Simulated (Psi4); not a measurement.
**S2 (sulfur dimer) at UCCSD/cc-pVTZ (density fitting, density fitting for correlation, qc module occ)**

What is the energy change on altering one bond length of S2 (sulfur dimer) at UCCSD/cc-pVTZ (density fitting, density fitting for correlation, qc module occ)? 

The calculation is run with Psi4 1.11.

3 further runs of the same task are left out: 2 that didn't finish, 1 set aside as unsound or not needed.

**What is known from experiment.**

Reference works put the equilibrium bond length of gaseous S₂ at 1.889 Å [7] and, rounded, 1.89 Å [8]. The harmonic stretching constant is 725.68 cm⁻¹ for ³²S₂ [7], with 725.6 cm⁻¹ also tabulated [8]; both are harmonic constants, not observed fundamentals. For dissociation into two sulfur atoms, compilations give 102.6 kcal/mol at 298 K [4], a figure that recurs as the S–S bond energy [5], and a D₀ of 4.38 eV [6]. D₀ is counted from the lowest vibrational level to ground-state atoms. A well depth calculated without spin-orbit coupling should therefore exceed it by about 0.09 eV, half from zero-point energy and half from the spin-orbit splitting of the atoms. The compiled enthalpy of formation of the gas is 30.80 ± 0.2 kcal/mol at 0 K [1] and 31.02 kcal/mol at 298.15 K, the latter relative to rhombic sulfur [2]; a third table has 129.03 kJ/mol [3], which falls between them. These enthalpies involve the solid element as well as the molecule, so the dissociation energy is the more direct comparison for a molecular calculation.

The first ionisation energy is compiled as 9.36 eV [9] and 9.4 eV [8], while a photoelectron value of 9.38 eV is quoted from earlier work [10]. The compiled electron affinity is 1.66 eV [11]. Double ionisation was measured by electron-ion coincidence spectroscopy on an effusive vapour from heated HgS, with ion selection used to exclude mercury contamination [10]. Spectra taken at photon energies of 40.81 and 90 eV were very similar and place vertical double ionisation at 27.3 ± 0.8 eV, leading to the ¹Σg⁺ state formed by removing the two outermost πg electrons [10]. By comparison with calculations, the next two dication states were assigned as 1 ³Σu⁺, a weak shoulder with an energy of 28.8 ± 0.8 eV, and 1 ³Δu, a stronger peak near 30.0 ± 0.8 eV [10]. In the charge-separated channel, which yields S⁺ + S⁺, the most prominent feature lies at 30.9 ± 0.8 eV and was identified as 1 ³Πg [10]. The error ranges of neighbouring dication states overlap.

Sources

[1] a printed reference work, on enthalpies of formation of small gas molecules
[2] a printed reference work, on heats and free energies of formation of compounds
[3] a printed reference work, on thermochemical and exergy tables of inorganic chemicals
[4] a printed reference work, on bond dissociation energies of gaseous molecules
[5] a printed reference work, on lone pairs, electronegativity and diatomic bond energies
[6] a printed reference work, on spectroscopic constants of diatomic molecules
[7] a printed reference work, on spectroscopic constants of diatomic molecules
[8] a printed reference work, on atomic polarizabilities and spectroscopic constants of diatomic molecules
[9] a printed reference work, on ionic radii, ionisation potentials and electron affinities
[10] "An experimental and theoretical characterization of the electronic structure of doubly ionised disulfur" (2022, doi:10.1038/s41598-022-16327-8)
[11] a printed reference work, on molecular dipole moments, polarizabilities and electron affinities

The runs below aren't set against these values.

## 1. The structure to begin with

S2: 2 atoms, total charge 0, spin state triplet. As SMILES, `S=S`. The bond length is the measured one.

Bond lengths: S1–S2 1.889 Å.

## 2. A single-point energy at UCCSD/cc-pVTZ (density fitting, density fitting for correlation, qc module occ)

The input, s2.py:

```python
import psi4

psi4.set_memory(1600000000)
psi4.set_num_threads(1)
psi4.core.set_output_file('output.dat', False)

m = psi4.geometry("""
0 3
S      0.000000     0.000000     0.000000
S      0.000000     0.000000     1.889200
no_reorient
no_com
""")

psi4.set_options(dict(basis='cc-pVTZ', reference='uhf', scf_type='df', freeze_core=True, cc_type='df', qc_module='occ'))

e, wfn = psi4.energy("ccsd", return_wfn=True)
print(f'total energy {e:.8f} hartree = {e * 27.211386:.5f} eV')
```

On the command line:

```sh
$ python s2.py
```

output.dat:

```text
[...]
  Running in c2v symmetry.
[...]
  Nuclear repulsion =   71.707265472962106
[...]
  Multiplicity = 3
[...]
  Nalpha       = 17
  Nbeta        = 15
[...]
    Number of basis functions: 68
[...]
   @DF-UHF iter   1:  -795.07434634912306   -4.07165e-01   4.25836e-03 ADIIS/DIIS
[...]
   @DF-UHF iter  11:  -795.09654154528698   -1.70530e-12   7.00246e-09 DIIS
[...]
   @S^2 Observed:                2.052123131E+00
[...]
    Orbital Energies [Eh]
    ---------------------
    Alpha Occupied:
       1A1   -92.018396     2A1   -92.018393     3A1    -9.018370
       4A1    -9.018014     1B1    -6.704998     1B2    -6.704998
       2B2    -6.704928     2B1    -6.704928     5A1    -6.694893
       6A1    -6.693898     7A1    -1.113324     8A1    -0.866407
       3B2    -0.536107     3B1    -0.536107     9A1    -0.532594
       4B2    -0.379546     4B1    -0.379546
    Alpha Virtual:
      10A1     0.131565    11A1     0.319947     5B1     0.365767
       5B2     0.365767    12A1     0.383891    13A1     0.426086
       1A2     0.426086    14A1     0.431513     6B2     0.447102
[...]
  @DF-UHF Final Energy:  -795.09654154528698
   => Energetics <=
    Nuclear Repulsion Energy =             71.7072654729621064
    One-Electron Energy =               -1241.7785925900595885
    Two-Electron Energy =                 374.9747855718106280
    Total Energy =                       -795.0965415452869820
  UHF NO Occupations:
  HONO-2 :    3 B1 1.9901000
  HONO-1 :    4 B2 1.0000000
[...]
 Multipole Moments:
 ------------------------------------------------------------------------------------
     Multipole            Electronic (a.u.)      Nuclear  (a.u.)        Total (a.u.)
 ------------------------------------------------------------------------------------
 L = 1.  Multiply by 2.5417464519 to convert [e a0] to [Debye]
 Dipole X            :          0.0000000            0.0000000            0.0000000
 Dipole Y            :          0.0000000            0.0000000            0.0000000
 Dipole Z            :        -57.1211295           57.1211295           -0.0000000
 Magnitude           :                                                    0.0000000
[...]
	DF-SCS-MP2 Total Energy (a.u.)     :  -795.39895889608761
	DF-SOS-MP2 Total Energy (a.u.)     :  -795.39409507212258
	DF-SCS(N)-MP2 Total Energy (a.u.)  :  -795.24307504518356
[...]
	DF-MP2 Total Energy (a.u.)         :  -795.40868654401777
[...]
	DF-CCSD Total Energy (a.u.)        :  -795.43621740661536
[...]
```

Standard output:

```text
total energy -795.43621741 hartree = -21644.92195 eV
```

It took 6.3 s on 1 thread of Intel Xeon Platinum 8559C (Emerald Rapids), shared host; peak memory 0.34 GiB.

## 3. The distorted shape, same level

The input, calc.dat:

```
memory 1.6 GB

molecule {
  0 3
  S
  S 1 R2

  R2 = 2.141397
  no_reorient
  no_com
}

set globals {
  reference   uhf
  scf_type    df
  freeze_core true
  cc_type     df
  qc_module   occ
}

energy_value, wavefunction = energy('ccsd/cc-pVTZ', return_wfn=True)
```

On the command line:

```sh
$ psi4 calc.dat calc.out -n 1
```

calc.out:

```text
[...]
  Running in d2h symmetry.
[...]
  Nuclear repulsion =   63.262144259807961
[...]
  Multiplicity = 3
[...]
  Nalpha       = 17
  Nbeta        = 15
[...]
    Number of basis functions: 68
[...]
   @DF-UHF iter   1:  -795.03927219429647   -7.42539e-01   5.78946e-03 ADIIS/DIIS
[...]
   @DF-UHF iter  11:  -795.06129528790564   -2.84217e-12   8.12808e-09 DIIS
[...]
   @S^2 Observed:                2.057141240E+00
[...]
    Orbital Energies [Eh]
    ---------------------
    Alpha Occupied:
       1Ag   -92.041138     1B1u  -92.041136     2Ag    -9.035501
       2B1u   -9.035363     1B2u   -6.722388     1B3u   -6.722388
       1B3g   -6.722376     1B2g   -6.722376     3Ag    -6.710870
       3B1u   -6.710616     4Ag    -1.055565     4B1u   -0.897201
       2B3u   -0.511146     2B2u   -0.511146     5Ag    -0.501206
       2B2g   -0.409765     2B3g   -0.409765
    Alpha Virtual:
       5B1u    0.064506     6Ag     0.343083     6B1u    0.370478
       3B3u    0.390899     3B2u    0.390899     4B2u    0.421537
       4B3u    0.421537     7Ag     0.435680     3B2g    0.439048
[...]
  @DF-UHF Final Energy:  -795.06129528790564
   => Energetics <=
    Nuclear Repulsion Energy =             63.2621442598079611
    One-Electron Energy =               -1224.6612459663076606
    Two-Electron Energy =                 366.3378064185941412
    Total Energy =                       -795.0612952879056365
  UHF NO Occupations:
  HONO-2 :    2B2u 1.9886751
  HONO-1 :    2B2g 1.0000000
[...]
 Multipole Moments:
 ------------------------------------------------------------------------------------
     Multipole            Electronic (a.u.)      Nuclear  (a.u.)        Total (a.u.)
 ------------------------------------------------------------------------------------
 L = 1.  Multiply by 2.5417464519 to convert [e a0] to [Debye]
 Dipole X            :          0.0000000            0.0000000            0.0000000
 Dipole Y            :          0.0000000            0.0000000            0.0000000
 Dipole Z            :          0.0000000            0.0000000            0.0000000
 Magnitude           :                                                    0.0000000
[...]
	DF-SCS-MP2 Total Energy (a.u.)     :  -795.37726253175799
	DF-SOS-MP2 Total Energy (a.u.)     :  -795.37130276870880
	DF-SCS(N)-MP2 Total Energy (a.u.)  :  -795.21867356746986
[...]
	DF-MP2 Total Energy (a.u.)         :  -795.38918205785626
[...]
	DF-CCSD Total Energy (a.u.)        :  -795.41314963228263
[...]
```

It took 6.9 s on 1 thread of Intel Xeon Platinum 8559C (Emerald Rapids), shared host; peak memory 0.34 GiB.

## 4. What came out

At UCCSD/cc-pVTZ (density fitting, density fitting for correlation, qc module occ), 10 core orbitals frozen:

| quantity | value |
| --- | --- |
| first shape: total energy | -795.43622 Eh |
| first shape: HOMO energy (Hartree–Fock orbitals) (highest over α and β) | -10.33 eV |
| first shape: LUMO energy (Hartree–Fock orbitals) (lowest over α and β) | 0.33 eV |
| first shape: correlation energy (10 core orbitals frozen) | -339.7 mEh |
| first shape: ⟨S²⟩ of the reference determinant | 2.052 |
| distorted shape: total energy | -795.41315 Eh |
| distorted shape: HOMO energy (Hartree–Fock orbitals) (highest over α and β) | -10.02 eV |
| distorted shape: LUMO energy (Hartree–Fock orbitals) (lowest over α and β) | -0.60 eV |
| distorted shape: correlation energy (10 core orbitals frozen) | -351.9 mEh |
| distorted shape: ⟨S²⟩ of the reference determinant | 2.057 |
| energy change with the S1–S2 bond stretched from 1.889 to 2.141 Å | 0.628 eV |

**Reading.** With the S1–S2 bond stretched from 1.889 to 2.141 Å the energy rises by 0.63 eV (14.5 kcal/mol). The first shape isn't relaxed at this level, so the change isn't measured from a minimum.
